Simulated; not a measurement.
# HfC: elastic constants

Aim: for HfC, tighten the relaxation for response calculations and compute the elastic constants.

Method: DFT PBEsol, scalar-relativistic, plane waves, PAW.

1 further run of the same task is left out (set aside as unsound or not needed).

**What was measured.**

Hafnium carbide has the rock-salt structure ($Fm\bar{3}m$), with carbon in the octahedral holes of a face-centred cubic hafnium lattice and strong Hf–C bonds of mixed covalent, ionic and metallic character. The phase tolerates many carbon vacancies and its properties shift with carbon content, so the compiled values below are not fine tests of a calculation on stoichiometric HfC.

Reference works give the cubic cell edge as $4.638$ Å [7] and $4.64$ Å [9]; a third prints $4.641$ under the unit kX [8], though the number fits ångströms. At room temperature, zero-point motion and thermal expansion together enlarge the cell by roughly 0.1–0.2% over a static lattice, which is more than these values differ among themselves. The compiled X-ray density is $12.67$ g/cm³ [12], and a handbook gives $12.7$ g/cm³ [11]. An older handbook figure of $12.2$ g/cm³ [10] is too low for the ideal crystal with this cell.

The stiffness of the Hf–C network shows in the elastic modulus, measured by nanoindentation on a hot-pressed polycrystal at room temperature as $428 \pm 32$ GPa [1]. Compiled moduli are $433$ GPa [3] and $464$ GPa [2], the latter for hard-coating material, with a Poisson ratio of $0.18$ [2]. The first lies within the measured uncertainty and the second just above it.

Compiled mean linear expansion coefficients are $6.59 \times 10^{-6}$ K⁻¹ over 0–1200 °C [13] and $6.6 \times 10^{-6}$ K⁻¹ over 20–1500 °C [14]. An older value of $5.60 \times 10^{-6}$ K⁻¹ over 20–1000 °C [9] is low beside later measurements.

For the enthalpy of formation from the elements, compilations give $-230.1$ kJ/mol [4], $-251.04$ kJ/mol at 298 K [6] and $-60.1$ kcal/mol at 298.15 K [5]. The last two nearly coincide once converted, but both may be too negative.

In X-ray photoemission from an oxygen-deficient hafnium oxide film annealed in vacuum, a C 1s component at $282$ eV is attributed to Hf–C bonds, supported by new Hf 4f doublets [15]. It belongs to a carbide surface layer, not to bulk HfC.

Sources

[1] "High-entropy high-hardness metal carbides discovered by entropy descriptors" (2018, arXiv:1811.07730)
[2] a printed reference work, on hard coating materials and their mechanical thermal properties
[3] a printed reference work, on properties of hard compounds for cemented carbide tools
[4] a printed reference work, on thermochemical data of elements and inorganic compounds
[5] a printed reference work, on standard thermochemical properties of inorganic compounds
[6] a printed reference work, on heats of formation of ceramic compounds
[7] a printed reference work, on crystal data of ultrahigh-temperature ceramics and nitrides
[8] a printed reference work, on carbide, nitride and boride phases in superalloys
[9] a printed reference work, on properties of boride, silicide and carbide ceramics
[10] a printed reference work, on composition and properties of non-oxide ceramics
[11] a printed reference work, on thermal and electrical properties of inorganic compounds
[12] a printed reference work, on densities of metal borides and carbides
[13] a printed reference work, on physical properties of refractory transition metal compounds
[14] a printed reference work, on ultra-high temperature boride and carbide ceramics properties
[15] "Hafnium carbide formation in oxygen deficient hafnium oxide thin films" (2016, arXiv:1606.08227)

The values used for the comparison:

From a printed reference work, monograph, for a bulk crystal of HfC: lattice constant a 4.641 Å.

The results are compared with them further down.

### Step 1. The structure to begin with

It takes space group Fm-3m (No. 225, cubic). The conventional cell has a = 4.607 Å, b = 4.607 Å, c = 4.607 Å, α = 90.00°, β = 90.00°, γ = 90.00°. Hf (site symmetry m-3m) is surrounded by 6 C at 2.30 Å. C (site symmetry m-3m) is surrounded by 6 Hf at 2.30 Å.

Coordinates:

```cif
data_structure
_symmetry_space_group_name_H-M 'P 1'
_symmetry_Int_Tables_number 1
_cell_length_a 3.2579
_cell_length_b 3.2579
_cell_length_c 3.2579
_cell_angle_alpha 60.000
_cell_angle_beta 60.000
_cell_angle_gamma 60.000
_cell_volume 24.45
loop_
_atom_site_label
_atom_site_type_symbol
_atom_site_fract_x
_atom_site_fract_y
_atom_site_fract_z
_atom_site_occupancy
Hf1 Hf 0.50000 0.50000 0.50000 1
C1 C 0.00000 0.00000 0.00000 1
```

This cell was relaxed beforehand with the same method: volume 12.23 Å³/atom, gap on the mesh none (metal).

### Step 2. Tight relaxation for the response runs, with the smearing for a metal

The response runs start from a cell at rest, found with their own mesh and filling of the bands.

Input file input.yaml:

```yaml
crystal:
  lattice:
    - [0.0, 2.3036603907, 2.3036603907]
    - [2.3036603907, 0.0, 2.3036603907]
    - [2.3036603907, 2.3036603907, 0.0]
  atoms:
    - { symbol: Hf, position: [0.5, 0.5, 0.5] }
    - { symbol: C, position: [0.0, 0.0, 0.0] }
basis:
  ecutwfc: 420
kpoints:
  mp_grid: { grid: [16, 16, 16] }
hamiltonian:
  xc: pbesol
scf:
  occupations: { method: fermi_dirac, width: 0.15 }
output:
  forces: true
  stress: true
  eigenvalues: true
relax:
  adjacent_minimum: "off"
  f_tol: 0.001
  max_steps: 60
  cell: { stress_tol: 0.01 }
```

Started as:

```console
$ dft run input.yaml --threads 1 --pin off --max-ram 2560MiB --backend cpu --events-out ev --progress --plain --runs-dir out
```

The log of the run, cut to the lines that bear on the results:

```text
Warning: RAYON_NUM_THREADS=1 ignored (pool sized by the plan → 1); use --threads N
[...]
Pseudopotentials: kind: paw
Pseudopotential: Hf, paw, valence charge 26, recommended cutoff 420 eV (normal), Hf.paw
Pseudopotential: C, paw, valence charge 4, recommended cutoff 420 eV (normal), C.paw
Functional definition: PBEsol
[...]
Crystal: 2 atoms, lattice volume = 24.450 Å³
Basis set: ecut = 420 eV, 531 PW (Γ), exchange–correlation on 48×48×48 points (8 copies of the dense FFT grid, shifted against one another)
Bands: 19, of which v1, the nominal top of the filled ones, is band 15 counted from 1 (14 counted from 0)
Symmetry: 48 space group operations
Space group: Fm-3m (ITA 225), of the structure as read, at distance tolerance 2.9e-5 Å
k-points: 145 of 4096
[...]
SCF iter   1: F=—  HF=-15846.724192 eV  |F-HF|=—  |Δ(HF+E_count)|=         —  Δρ=9.58e-3  dr2=2.81e-2  ethr=1.77e-3  ⟨swp⟩=4.7  Hψ=11079  notcnv=0
[...]
relax step   1: F+E_penalty+E_count = -15846.71697031 eV  Δ(F+E_penalty+E_count) = +0.000e0 eV  max|allowed force component| = 2.800e-29 eV/Å  Δτ_max = 0.0000 Å  P = -0.022 GPa  Ω = 24.450 Å³  (7 SCF iters, dr2 threshold 1.00e-7 eV, accepted)
[...]
SCF converged after 5 iterations
Free energy (F): -15846.716974 eV
[...]
E sigma→0 (E₀):  -15846.705572 eV
Entropy (-TS):   -0.022803 eV (-11.402 meV/atom)
Fermi energy:    20.593413 eV
[...]
--- Forces (eV/Å), atoms counted from 1 ---
  atom   1  Hf     0.00000000    -0.00000000    -0.00000000
  atom   2  C     -0.00000000     0.00000000    -0.00000000
[...]
--- Stress (GPa, compression-positive) ---
       -0.000100      -0.000000      -0.000000
       -0.000000      -0.000100      -0.000000
       -0.000000      -0.000000      -0.000100
  P = ⅓ Tr σ = -0.0001 GPa (-0.001 kbar)
--- Band table (eV; the first three rows and the last of 145) ---
  k-point 0: bands = ["-40.3692", "-8.8219", "-8.8219", "-8.8219", "8.1383", "9.6629", "9.6682", "9.6682", "9.6682", "9.7605", "9.7605", "9.7605", "21.6763", "21.6763", "21.6763", "21.9054", "21.9054", "21.9054", "23.9998"]
[...]
--- Relaxed structure (3 steps of the walk, 3 accepted, 1 SCFs on fresh bases) ---
  F+E_penalty+E_count = -15846.71697396 eV   max|allowed force component| = 1.091e-29 eV/Å   (the final SCF, on the basis selected at the relaxed cell)
  cell:  # Å, volume = 24.4482 Å³
    - [-2.5094707262010777e-33, 2.303592423312467, 2.303592423312467]
    - [2.303592423312467, -6.623983642764267e-34, 2.303592423312467]
    - [2.303592423312467, 2.303592423312467, 8.916901057567287e-35]
  atoms:
    - { symbol: Hf, position: [0.5, 0.5, 0.5] }
    - { symbol: C, position: [-6.803632182359191e-39, 3.0616344877965507e-38, 3.0616344881430705e-38] }
```

It took 18 s on 1 thread of an Arm CPU, shared host; peak memory 0.36 GiB.

Relaxation path:

```
step  E - E(step 1) (eV/cell)  largest force component (eV/Å)  pressure (GPa)  volume (Å³)
   1                   0.0000                          0.0000           -0.02        24.45
   2                   0.0000                          0.0000            0.02        24.45
   3                   0.0000                          0.0000            0.00        24.45
   4                   0.0000                          0.0000            0.00        24.45
```

Step 1 is the start. Step 4 repeats the geometry before it on a plane-wave basis chosen anew for that cell, so its energy need not be comparable with the rows above.

Lengths and angles in the start's conventional setting:

|  | before | after | change |
| --- | --- | --- | --- |
| a (Å) | 4.607 | 4.607 | 0.0 % |
| b (Å) | 4.607 | 4.607 | 0.0 % |
| c (Å) | 4.607 | 4.607 | 0.0 % |
| volume (Å³/atom) | 12.23 | 12.22 | 0.0 % |
| shortest distance (Å) | 2.304 | 2.304 | 0.0 % |
| space group (0.01 Å) | Fm-3m | Fm-3m | same |

Forces and stress were held to the start's 48 operations: a distortion of lower symmetry was not tested.

[end of part 1 of 2]
